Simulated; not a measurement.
# CH2Cl2 (dichloromethane) at PBE/aug-cc-pVDZ

What is the vertical ionisation energy of CH2Cl2 (dichloromethane) at PBE/aug-cc-pVDZ? 

The results are computed with an electronic-structure code.

50 further runs of the same task are left out: 50 set aside as unsound or not needed.

**What is known from experiment.**

The compiled enthalpy of formation of gaseous CH₂Cl₂ from the elements at 298 K is −22.1 kcal/mol [1] or −95.40 kJ/mol [2], the former being about 3 kJ/mol less negative. The compiled value for 0 K is −88.5 kJ/mol [3], and should be compared with the other two only after thermal correction. Vaporisation of the pure liquid at 298.15 K takes 28.56 kJ/mol [2]. Atomization of the gas to C, 2 H and 2 Cl is put at 355 kcal/mol [15], a rounded figure that rests on an older heat of formation. A static atomization energy is larger than the measured enthalpy, because the molecule's zero-point energy of roughly 18 kcal/mol is only partly offset by thermal terms of a few kcal/mol.

Compiled electric dipole moments are 5.40 × 10⁻³⁰ C m [5], an older value, 5.34 × 10⁻³⁰ C m [6] and 1.60 D [7]; the last two agree on conversion. The compiled mean polarizability volume is 6.80 × 10⁻²⁴ cm³ [6]. The first ionisation energy is given as 11.32 eV [8], and gas-phase photoelectron spectroscopy places the Cl 2s level at 277.6 eV [12]. Resonant annihilation of positrons in the low-pressure gas gives a measured binding energy of 32 ± 4 meV for a positron attached to the neutral molecule [4].

For ³⁵Cl, the compiled quadrupole coupling components along the a, b and c inertial axes are −41.8, 2.6 and 39.2 MHz [13]. The b component is an old value, and later work gives a somewhat smaller one. These axes do not follow the C–Cl bonds, so a computed tensor has to be rotated into the inertial frame before comparison. An older coupling constant along the bond, from hyperfine structure in the microwave rotational spectrum of the gas, has a magnitude of 78.4 MHz [14]. This is exactly twice the c component, which suggests that it was derived from the same kind of data by assuming a field gradient symmetric about the bond, so it should not be taken as an independent check.

Compiled NMR parameters are a methylene ¹H shift of 5.3 ppm [11], a one-bond C–H coupling of 178.0 Hz [9] and a geminal H–H coupling of −7.5 Hz [10]. They most likely refer to the liquid or a solution rather than the gas, and so serve as general guides rather than fine tests of a calculation on the isolated molecule.

Sources

[1] a printed reference work, on standard thermodynamic properties of inorganic and organic compounds
[2] a printed reference work, on physical properties of chlorinated organic solvents
[3] a printed reference work, on enthalpies of formation of small atmospheric molecules
[4] "Effect of chlorination on positron binding to hydrocarbons: experiment and theory" (2021, arXiv:2104.05338)
[5] a printed reference work, on molecular polarisabilities and hyperpolarisabilities of small molecules
[6] a printed reference work, on molecular dipole moments, polarizabilities and electron affinities
[7] a printed reference work, on intermolecular forces, dipole moments and molecular polarizabilities
[8] a printed reference work, on gas-phase proton affinities and ionisation energies
[9] a printed reference work, on carbon-13 NMR shifts and coupling constants
[10] a printed reference work, on proton NMR spin systems and coupling constants
[11] a printed reference work, on proton NMR shifts, units and azeotrope tables
[12] a printed reference work, on core-electron binding energies of compounds by photoelectron spectroscopy
[13] a printed reference work, on nuclear quadrupole coupling constants in molecules
[14] a printed reference work, on nuclear quadrupole resonance coupling constants and chemical shifts
[15] a printed reference work, on atomization energies and formation heats of organic molecules

The runs below aren't set against these values.

### Step 1. Starting point

CH2Cl2: 5 atoms, total charge 0, spin state singlet. As SMILES, `ClCCl`. The coordinates come from a PBE0-D4/def2-TZVP relaxation.

Bond lengths: Cl1–C2 1.762 Å, C2–Cl3 1.762 Å, C2–H4 1.086 Å, C2–H5 1.086 Å. Angles: Cl1–C2–Cl3 112.9°, Cl1–C2–H4 108.1°, Cl1–C2–H5 108.1°, Cl3–C2–H4 108.1°, Cl3–C2–H5 108.1°, H4–C2–H5 111.4°.

### Step 2. The energy at PBE/aug-cc-pVDZ

Contents of molecule.yaml:

```yaml
crystal:
  periodic: [false, false, false]
  atoms:
    - {symbol: Cl, position_ang: [1.630750, -0.338670, 0.265360]}
    - {symbol: C, position_ang: [-0.101090, -0.082670, 0.062890]}
    - {symbol: Cl, position_ang: [-0.474220, 1.284450, -0.984760]}
    - {symbol: H, position_ang: [-0.525010, -0.976700, -0.384090]}
    - {symbol: H, position_ang: [-0.530410, 0.113600, 1.040610]}
basis:
  gaussian: {orbitals: aug-cc-pVDZ}
hamiltonian: {xc: {name: PBE}}
accuracy: high
output: {orbitals: {seedname: orbitals}}
```

Launch:

```console
$ dft run molecule.yaml --threads 1 --pin off --max-ram 3480MiB --events-out events.jsonl --progress --plain --runs-dir runs
```

Log:

```text
Warning: RAYON_NUM_THREADS=1 ignored (pool sized by the plan → 1); use --threads N
Functional definition: PBE
  name "PBE"
  parameter kappa = 0.804
  parameter beta = 0.06672455060314922
  exchange = pbe_x(kappa = kappa, mu = beta*pi^2/3)
  correlation = pbe_c(beta = beta)
1907 factors; integrals over basis functions are off by at most 3.7e-9 eV
mean field evaluation 1: about -26098.9079 eV, gradient 4.4e1 eV
mean field evaluation 2: about -26088.6226 eV, gradient 7.3e1 eV
mean field evaluation 4: about -26103.6110 eV, gradient 1.9e0 eV
mean field evaluation 8: about -26103.6212 eV, gradient 6.4e-2 eV
mean field evaluation 16: about -26103.6212 eV, gradient 2.4e-6 eV
mean field -26103.62116577 eV, -959.2903841720 hartree, gradient 5.8e-8 eV, S^2 0.000000; 0 other end points of the search recorded, 0 dependent functions left out
reference -26103.62117124 eV, -959.2903843731 hartree; 21, 21 occupied and 74, 74 virtual orbitals, 1907 factors
Total energy: -26103.62117124 eV, -959.2903843731 hartree
```

Wall time 6 s (1 thread of Arm Neoverse V2, shared host); peak memory 0.23 GiB.

### Step 3. The doublet cation at the same level

Contents of run.yaml:

```yaml
crystal:
  periodic: [false, false, false]
  atoms:
    - {symbol: Cl, position_ang: [1.630750, -0.338670, 0.265360]}
    - {symbol: C, position_ang: [-0.101090, -0.082670, 0.062890]}
    - {symbol: Cl, position_ang: [-0.474220, 1.284450, -0.984760]}
    - {symbol: H, position_ang: [-0.525010, -0.976700, -0.384090]}
    - {symbol: H, position_ang: [-0.530410, 0.113600, 1.040610]}
basis:
  gaussian:
    orbitals: aug-cc-pVDZ
total_charge: 1
magnetization:
  spin_polarized: true
  initial_magnetization: 1
output:
  orbitals: {seedname: orbitals}
accuracy: high
hamiltonian:
  xc: pbe
```

Launch:

```console
$ dft run run.yaml --threads 1 --pin off --max-ram 3480MiB --events-out events.jsonl --progress --plain --runs-dir runs
```

Log, shortened:

```text
Warning: RAYON_NUM_THREADS=1 ignored (pool sized by the plan → 1); use --threads N
[... 6 set-up lines as earlier in the session ...]
1907 factors; integrals over basis functions are off by at most 3.7e-9 eV
mean field evaluation 1: about -26082.1169 eV, gradient 4.7e1 eV
mean field evaluation 2: about -26051.4876 eV, gradient 7.8e1 eV
mean field evaluation 4: about -26092.8702 eV, gradient 3.9e0 eV
mean field evaluation 8: about -26092.9560 eV, gradient 1.4e-1 eV
mean field evaluation 16: about -26092.9562 eV, gradient 8.9e-6 eV
mean field evaluation 32: about -26092.4207 eV, gradient 5.2e0 eV
mean field evaluation 64: about -26092.2514 eV, gradient 3.8e-1 eV
mean field -26092.95616218 eV, -958.8984525192 hartree, gradient 3.3e-8 eV, S^2 0.751053; 10 other end points of the search recorded, 0 dependent functions left out
reference -26092.95617033 eV, -958.8984528187 hartree; 21, 20 occupied and 74, 75 virtual orbitals, 1907 factors
Total energy: -26092.95617033 eV, -958.8984528187 hartree
```

It took 33 s on 1 thread of Arm Neoverse V2, shared host; peak memory 0.31 GiB.

### Step 4. Results

Level: PBE/aug-cc-pVDZ.

| quantity | value |
| --- | --- |
| singlet CH2Cl2: total energy | -959.29038 Eh |
| singlet CH2Cl2: HOMO energy | -7.33 eV |
| singlet CH2Cl2: LUMO energy | -1.32 eV |
| singlet CH2Cl2: HOMO–LUMO gap | 6.01 eV |
| doublet cation: total energy | -958.89845 Eh |
| doublet cation: HOMO energy (highest over α and β) | -14.33 eV |
| doublet cation: LUMO energy (lowest over α and β) | -14.04 eV |
| doublet cation: ⟨S²⟩ | 0.751 |
| vertical ionisation energy (to the doublet cation) | 10.665 eV |

Removing an electron at fixed nuclei costs 10.67 eV (1029 kJ/mol). The negative HOMO energy of the first species, 7.33 eV, lies 3.33 eV below that difference.
